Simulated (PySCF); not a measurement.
# C2HF3 (trifluoroethylene) at PBE/aug-pc-1

Aim: the vertical ionisation energy of C2HF3 (trifluoroethylene) at PBE/aug-pc-1, from 2 runs. Input form: a Python script.

The calculation is run with PySCF 2.14.0.

**Experimental background.**

A reference work gives 0 K onsets for three dissociative photoionization channels of the gas. Formation of CHF₂⁺ + CF begins at 13.856 ± 0.007 eV, of CF⁺ + CHF₂ at 14.16 ± 0.03 eV, and of CHF⁺ + CF₂ at 14.54 ± 0.02 eV [1]. The first two channels give the same pair of fragments, which requires an atom to migrate between the carbons before the C–C bond breaks, and differ only in which fragment carries the charge, so their separation of 0.30 eV is the amount by which the ionisation energy of CF exceeds that of CHF₂. All three onsets include zero-point energy. The fragments hold less of it than the parent molecule, which places the onsets below purely electronic reaction energies by roughly 0.1–0.3 eV, more than the quoted uncertainties.

The gas-phase enthalpy of formation derived from photoionization onsets is −494.6 ± 4.8 kJ/mol at 0 K and −499.9 ± 4.8 kJ/mol at 298 K [1]. These are one determination expressed at two temperatures, not two independent results.

Reference works also give a first ionisation potential of 10.14 eV [2] and a proton affinity of 699.4 kJ/mol [3], the latter being the enthalpy released when the molecule takes up a proton.

For the magnitude of the electric dipole moment, two reference works give 1.32 D [4] and 1.40 D [5], a difference of 0.08 D, or about 6%. The higher value carries a lower accuracy grade in its source.

Sources

[1] a printed reference work, on dissociative photoionization thermochemistry of fluorinated ethenes
[2] a printed reference work, on ionization potentials of molecular species
[3] a printed reference work, on gas-phase proton affinities of small molecules
[4] a printed reference work, on electric dipole moments of small molecules
[5] a printed reference work, on selected electric dipole moments of small molecules

The runs below aren't set against these values.

### 1 Starting point

C2HF3: 6 atoms, total charge 0, spin state singlet. SMILES: `FC=C(F)F`. The shape is that of a PBE0-D4/def2-TZVP optimisation.

Bond lengths: F1–C2 1.332 Å, C2–C3 1.320 Å, C3–F4 1.308 Å, C3–F5 1.312 Å, C2–H6 1.080 Å. Angles: F1–C2–C3 120.8°, C2–C3–F4 125.2°, C2–C3–F5 122.9°, F4–C3–F5 111.9°, F1–C2–H6 116.4°, C3–C2–H6 122.8°.

### 2 A single-point energy at PBE/aug-pc-1

input.py

```python
# FC=C(F)F
from pyscf import gto, dft

mol = gto.M(
    atom=[
    ('F', (-0.886000, -0.775600, 1.311900)),
    ('C', (-0.353300, 0.181600, 0.553600)),
    ('C', (0.342700, -0.121300, -0.526600)),
    ('F', (0.577800, -1.334100, -0.955300)),
    ('F', (0.885500, 0.787000, -1.303100)),
    ('H', (-0.524600, 1.198400, 0.873400)),
],
    max_memory=1860,
    spin=0,
    basis='aug-pc-1',
    verbose=4,
)

ks = dft.RKS(mol)
ks.xc = 'pbe'
ks.conv_tol = 1e-10
ks.grids.level = 4
ks.kernel()
if not ks.converged:
    ks = ks.newton().run(ks.mo_coeff, ks.mo_occ)

etot = ks.e_tot
print(f'total energy: {etot:.8f} hartree')
```

Started as:

```sh
$ OMP_NUM_THREADS=1 python input.py
```

Log:

```text
PySCF version 2.14.0

[INPUT] num. atoms = 6
[INPUT] num. electrons = 40
[INPUT] charge = 0
[INPUT] spin (= nelec alpha-beta = 2S) = 0
[INPUT] symmetry False subgroup None
[INPUT] Mole.unit = angstrom
[INPUT] Symbol           X                Y                Z      unit          X                Y                Z       unit  Magmom
[INPUT]  1 F     -0.886000000000  -0.775600000000   1.311900000000 AA   -1.674297346365  -1.465671582213   2.479131702817 Bohr   0.0
[INPUT]  2 C     -0.353300000000   0.181600000000   0.553600000000 AA   -0.667640239809   0.343174264221   1.046152382559 Bohr   0.0
[INPUT]  3 C      0.342700000000  -0.121300000000  -0.526600000000 AA    0.647609142888  -0.229223778910  -0.995129777196 Bohr   0.0
[INPUT]  4 F      0.577800000000  -1.334100000000  -0.955300000000 AA    1.091883754774  -2.521083622782  -1.805255366797 Bohr   0.0
[INPUT]  5 F      0.885500000000   0.787000000000  -1.303100000000 AA    1.673352483302   1.487214460033  -2.462502112921 Bohr   0.0
[INPUT]  6 H     -0.524600000000   1.198400000000   0.873400000000 AA   -0.991350324947   2.264647787679   1.650486797195 Bohr   0.0

nuclear repulsion = 173.973934797778
number of shells = 17
number of NR pGTOs = 176
number of NR cGTOs = 124
basis = aug-pc-1
ecp = {}

******** <class 'pyscf.dft.rks.RKS'> ********
method = RKS
initial guess = minao
damping factor = 0
level_shift factor = 0
DIIS = <class 'pyscf.scf.diis.CDIIS'>
diis_start_cycle = 1
diis_space = 8
diis_damp = 0
SCF conv_tol = 1e-10
SCF conv_tol_grad = None
SCF max_cycles = 50
direct_scf = True
direct_scf_tol = 1e-13
XC library pyscf.dft.libxc version 7.0.0
    S. Lehtola, C. Steigemann, M. J.T. Oliveira, and M. A.L. Marques.,  SoftwareX 7, 1–5 (2018)
XC functionals = pbe
    J. P. Perdew, K. Burke, and M. Ernzerhof.,  Phys. Rev. Lett. 77, 3865 (1996)
    J. P. Perdew, K. Burke, and M. Ernzerhof.,  Phys. Rev. Lett. 78, 1396 (1997)
    J. P. Perdew, K. Burke, and M. Ernzerhof.,  Phys. Rev. Lett. 77, 3865 (1996)
    J. P. Perdew, K. Burke, and M. Ernzerhof.,  Phys. Rev. Lett. 78, 1396 (1997)
radial grids:
    Treutler-Ahlrichs [JCP 102, 346 (1995); DOI:10.1063/1.469408] (M4) radial grids

becke partition: Becke, JCP 88, 2547 (1988); DOI:10.1063/1.454033
pruning grids: <function nwchem_prune>
grids dens level: 4
symmetrized grids: False
atomic radii adjust function: <function treutler_atomic_radii_adjust>
small_rho_cutoff = 0
Set gradient conv threshold to 1e-05
Initial guess from minao.
tot grids = 159432
init E= -376.601810418904
  HOMO = -0.250661571433417  LUMO = -0.0317095100367144  gap/eV = 5.95799
cycle= 1 E= -375.823862469098  delta_E= 0.778  |g|= 0.52  |ddm|= 3.49
  HOMO = -0.222690642715035  LUMO = -0.0351155704334549  gap/eV = 5.10418
cycle= 2 E= -375.666223366863  delta_E= 0.158  |g|= 1.06  |ddm|= 1.28
  HOMO = -0.225118605183504  LUMO = -0.0221222094024749  gap/eV = 5.52381
cycle= 3 E= -375.866707723166  delta_E= -0.2  |g|= 0.152  |ddm|= 1.01
  HOMO = -0.229284746539296  LUMO = -0.0229453329160583  gap/eV = 5.61478
cycle= 4 E= -375.87055843441  delta_E= -0.00385  |g|= 0.0835  |ddm|= 0.245
  HOMO = -0.231546028783145  LUMO = -0.0244509788469495  gap/eV = 5.63534
cycle= 5 E= -375.87193307195  delta_E= -0.00137  |g|= 0.016  |ddm|= 0.0918
  HOMO = -0.230229638827837  LUMO = -0.0233225821839624  gap/eV = 5.63023
cycle= 6 E= -375.871973483346  delta_E= -4.04e-05  |g|= 0.00872  |ddm|= 0.0238
  HOMO = -0.230195735963036  LUMO = -0.0232918781626517  gap/eV = 5.63014
cycle= 7 E= -375.871989943774  delta_E= -1.65e-05  |g|= 0.00143  |ddm|= 0.00928
  HOMO = -0.230393096326869  LUMO = -0.023472128708164  gap/eV = 5.63061
cycle= 8 E= -375.871990335212  delta_E= -3.91e-07  |g|= 0.000292  |ddm|= 0.00162
  HOMO = -0.230385922270651  LUMO = -0.0234606160341197  gap/eV = 5.63072
cycle= 9 E= -375.871990345964  delta_E= -1.08e-08  |g|= 0.000181  |ddm|= 0.000377
  HOMO = -0.230378257356831  LUMO = -0.0234525700791505  gap/eV = 5.63073
cycle= 10 E= -375.871990351271  delta_E= -5.31e-09  |g|= 1.73e-05  |ddm|= 0.000136
  HOMO = -0.230379910024447  LUMO = -0.0234541273534358  gap/eV = 5.63074
cycle= 11 E= -375.871990351328  delta_E= -5.71e-11  |g|= 4.94e-06  |ddm|= 2.19e-05
  HOMO = -0.230379599127495  LUMO = -0.0234542288391498  gap/eV = 5.63073
Extra cycle  E= -375.871990351312  delta_E= 1.59e-11  |g|= 9.59e-06  |ddm|= 1.27e-05
converged SCF energy = -375.871990351312
total energy: -375.87199035 hartree
```

It took 17 s on 1 thread of Arm Neoverse V2, shared host; peak memory 0.69 GiB.

### 3 The doublet cation

input.py

```python
from pyscf import gto, dft

system = gto.Mole()
system.atom = [
    ('F', (-0.886000, -0.775600, 1.311900)),
    ('C', (-0.353300, 0.181600, 0.553600)),
    ('C', (0.342700, -0.121300, -0.526600)),
    ('F', (0.577800, -1.334100, -0.955300)),
    ('F', (0.885500, 0.787000, -1.303100)),
    ('H', (-0.524600, 1.198400, 0.873400)),
]
system.max_memory = 1860
system.basis = 'aug-pc-1'
system.spin = 1
system.verbose = 4
system.charge = 1
system.build()

mf = dft.UKS(system, xc='pbe')
mf.conv_tol = 1e-10
mf.grids.level = 4
mf.kernel()
if not mf.converged:
    mf = mf.newton().run(mf.mo_coeff, mf.mo_occ)

energy = mf.e_tot
print('E = %.10f Eh' % energy)
```

Started as:

```sh
$ OMP_NUM_THREADS=1 python input.py
```

Log:

```text
PySCF version 2.14.0

[INPUT] num. atoms = 6
[INPUT] num. electrons = 39
[INPUT] charge = 1
[INPUT] spin (= nelec alpha-beta = 2S) = 1
[INPUT] symmetry False subgroup None
[INPUT] Mole.unit = angstrom
[INPUT] Symbol           X                Y                Z      unit          X                Y                Z       unit  Magmom
[INPUT]  1 F     -0.886000000000  -0.775600000000   1.311900000000 AA   -1.674297346365  -1.465671582213   2.479131702817 Bohr   0.0
[INPUT]  2 C     -0.353300000000   0.181600000000   0.553600000000 AA   -0.667640239809   0.343174264221   1.046152382559 Bohr   0.0
[INPUT]  3 C      0.342700000000  -0.121300000000  -0.526600000000 AA    0.647609142888  -0.229223778910  -0.995129777196 Bohr   0.0
[INPUT]  4 F      0.577800000000  -1.334100000000  -0.955300000000 AA    1.091883754774  -2.521083622782  -1.805255366797 Bohr   0.0
[INPUT]  5 F      0.885500000000   0.787000000000  -1.303100000000 AA    1.673352483302   1.487214460033  -2.462502112921 Bohr   0.0
[INPUT]  6 H     -0.524600000000   1.198400000000   0.873400000000 AA   -0.991350324947   2.264647787679   1.650486797195 Bohr   0.0

nuclear repulsion = 173.973934797778
number of shells = 17
number of NR pGTOs = 176
number of NR cGTOs = 124
basis = aug-pc-1
ecp = {}

******** <class 'pyscf.dft.uks.UKS'> ********
method = UKS
initial guess = minao
damping factor = 0
level_shift factor = 0
DIIS = <class 'pyscf.scf.diis.CDIIS'>
diis_start_cycle = 1
diis_space = 8
diis_damp = 0
SCF conv_tol = 1e-10
SCF conv_tol_grad = None
SCF max_cycles = 50
direct_scf = True
direct_scf_tol = 1e-13
number electrons alpha = 20  beta = 19
XC library pyscf.dft.libxc version 7.0.0
    S. Lehtola, C. Steigemann, M. J.T. Oliveira, and M. A.L. Marques.,  SoftwareX 7, 1–5 (2018)
XC functionals = pbe
    J. P. Perdew, K. Burke, and M. Ernzerhof.,  Phys. Rev. Lett. 77, 3865 (1996)
    J. P. Perdew, K. Burke, and M. Ernzerhof.,  Phys. Rev. Lett. 78, 1396 (1997)
    J. P. Perdew, K. Burke, and M. Ernzerhof.,  Phys. Rev. Lett. 77, 3865 (1996)
    J. P. Perdew, K. Burke, and M. Ernzerhof.,  Phys. Rev. Lett. 78, 1396 (1997)
radial grids:
    Treutler-Ahlrichs [JCP 102, 346 (1995); DOI:10.1063/1.469408] (M4) radial grids

becke partition: Becke, JCP 88, 2547 (1988); DOI:10.1063/1.454033
pruning grids: <function nwchem_prune>
grids dens level: 4
symmetrized grids: False
atomic radii adjust function: <function treutler_atomic_radii_adjust>
small_rho_cutoff = 0
Set gradient conv threshold to 1e-05
tot grids = 159432
init E= -376.601810418904
[... the frontier-level lines of each cycle are left out ...]


cycle= 1 E= -375.411028644148  delta_E= 1.19  |g|= 0.452  |ddm|= 2.45
cycle= 2 E= -375.016521252067  delta_E= 0.395  |g|= 1.16  |ddm|= 1.36
cycle= 3 E= -375.492185065332  delta_E= -0.476  |g|= 0.162  |ddm|= 0.936
cycle= 4 E= -375.498832234225  delta_E= -0.00665  |g|= 0.0846  |ddm|= 0.165
cycle= 5 E= -375.501039704571  delta_E= -0.00221  |g|= 0.028  |ddm|= 0.0741
cycle= 6 E= -375.501272130451  delta_E= -0.000232  |g|= 0.00935  |ddm|= 0.0283
cycle= 7 E= -375.501306588457  delta_E= -3.45e-05  |g|= 0.00306  |ddm|= 0.0108
cycle= 8 E= -375.501309318553  delta_E= -2.73e-06  |g|= 0.00138  |ddm|= 0.00363
cycle= 9 E= -375.501310117933  delta_E= -7.99e-07  |g|= 0.000188  |ddm|= 0.00156
cycle= 10 E= -375.501310136995  delta_E= -1.91e-08  |g|= 3.39e-05  |ddm|= 0.000348
cycle= 11 E= -375.501310137614  delta_E= -6.19e-10  |g|= 1.4e-05  |ddm|= 7.71e-05
cycle= 12 E= -375.501310137704  delta_E= -8.99e-11  |g|= 3.06e-06  |ddm|= 2.3e-05
Extra cycle  E= -375.501310137695  delta_E= 9.44e-12  |g|= 5.54e-06  |ddm|= 7.3e-06
converged SCF energy = -375.501310137695  <S^2> = 0.75137043  2S+1 = 2.00137
E = -375.5013101377 Eh
```

It took 31 s on 1 thread of Arm Neoverse V2, shared host; peak memory 0.7 GiB.

### 4 What came out

At PBE/aug-pc-1:

| quantity | value |
| --- | --- |
| singlet C2HF3: total energy | -375.87199 Eh |
| singlet C2HF3: dipole moment | 1.12 D |
| singlet C2HF3: HOMO energy | -6.27 eV |
| singlet C2HF3: LUMO energy | -0.64 eV |
| singlet C2HF3: HOMO–LUMO gap | 5.63 eV |
| doublet cation: total energy | -375.50131 Eh |
| doublet cation: HOMO energy (highest over α and β) | -15.02 eV |
| doublet cation: LUMO energy (lowest over α and β) | -13.91 eV |
| doublet cation: ⟨S²⟩ | 0.751 |
| vertical ionisation energy (to the doublet cation) | 10.087 eV |

In words: Removing an electron at fixed nuclei costs 10.09 eV (973 kJ/mol). The negative HOMO energy of the first species, 6.27 eV, lies 3.82 eV below that difference.
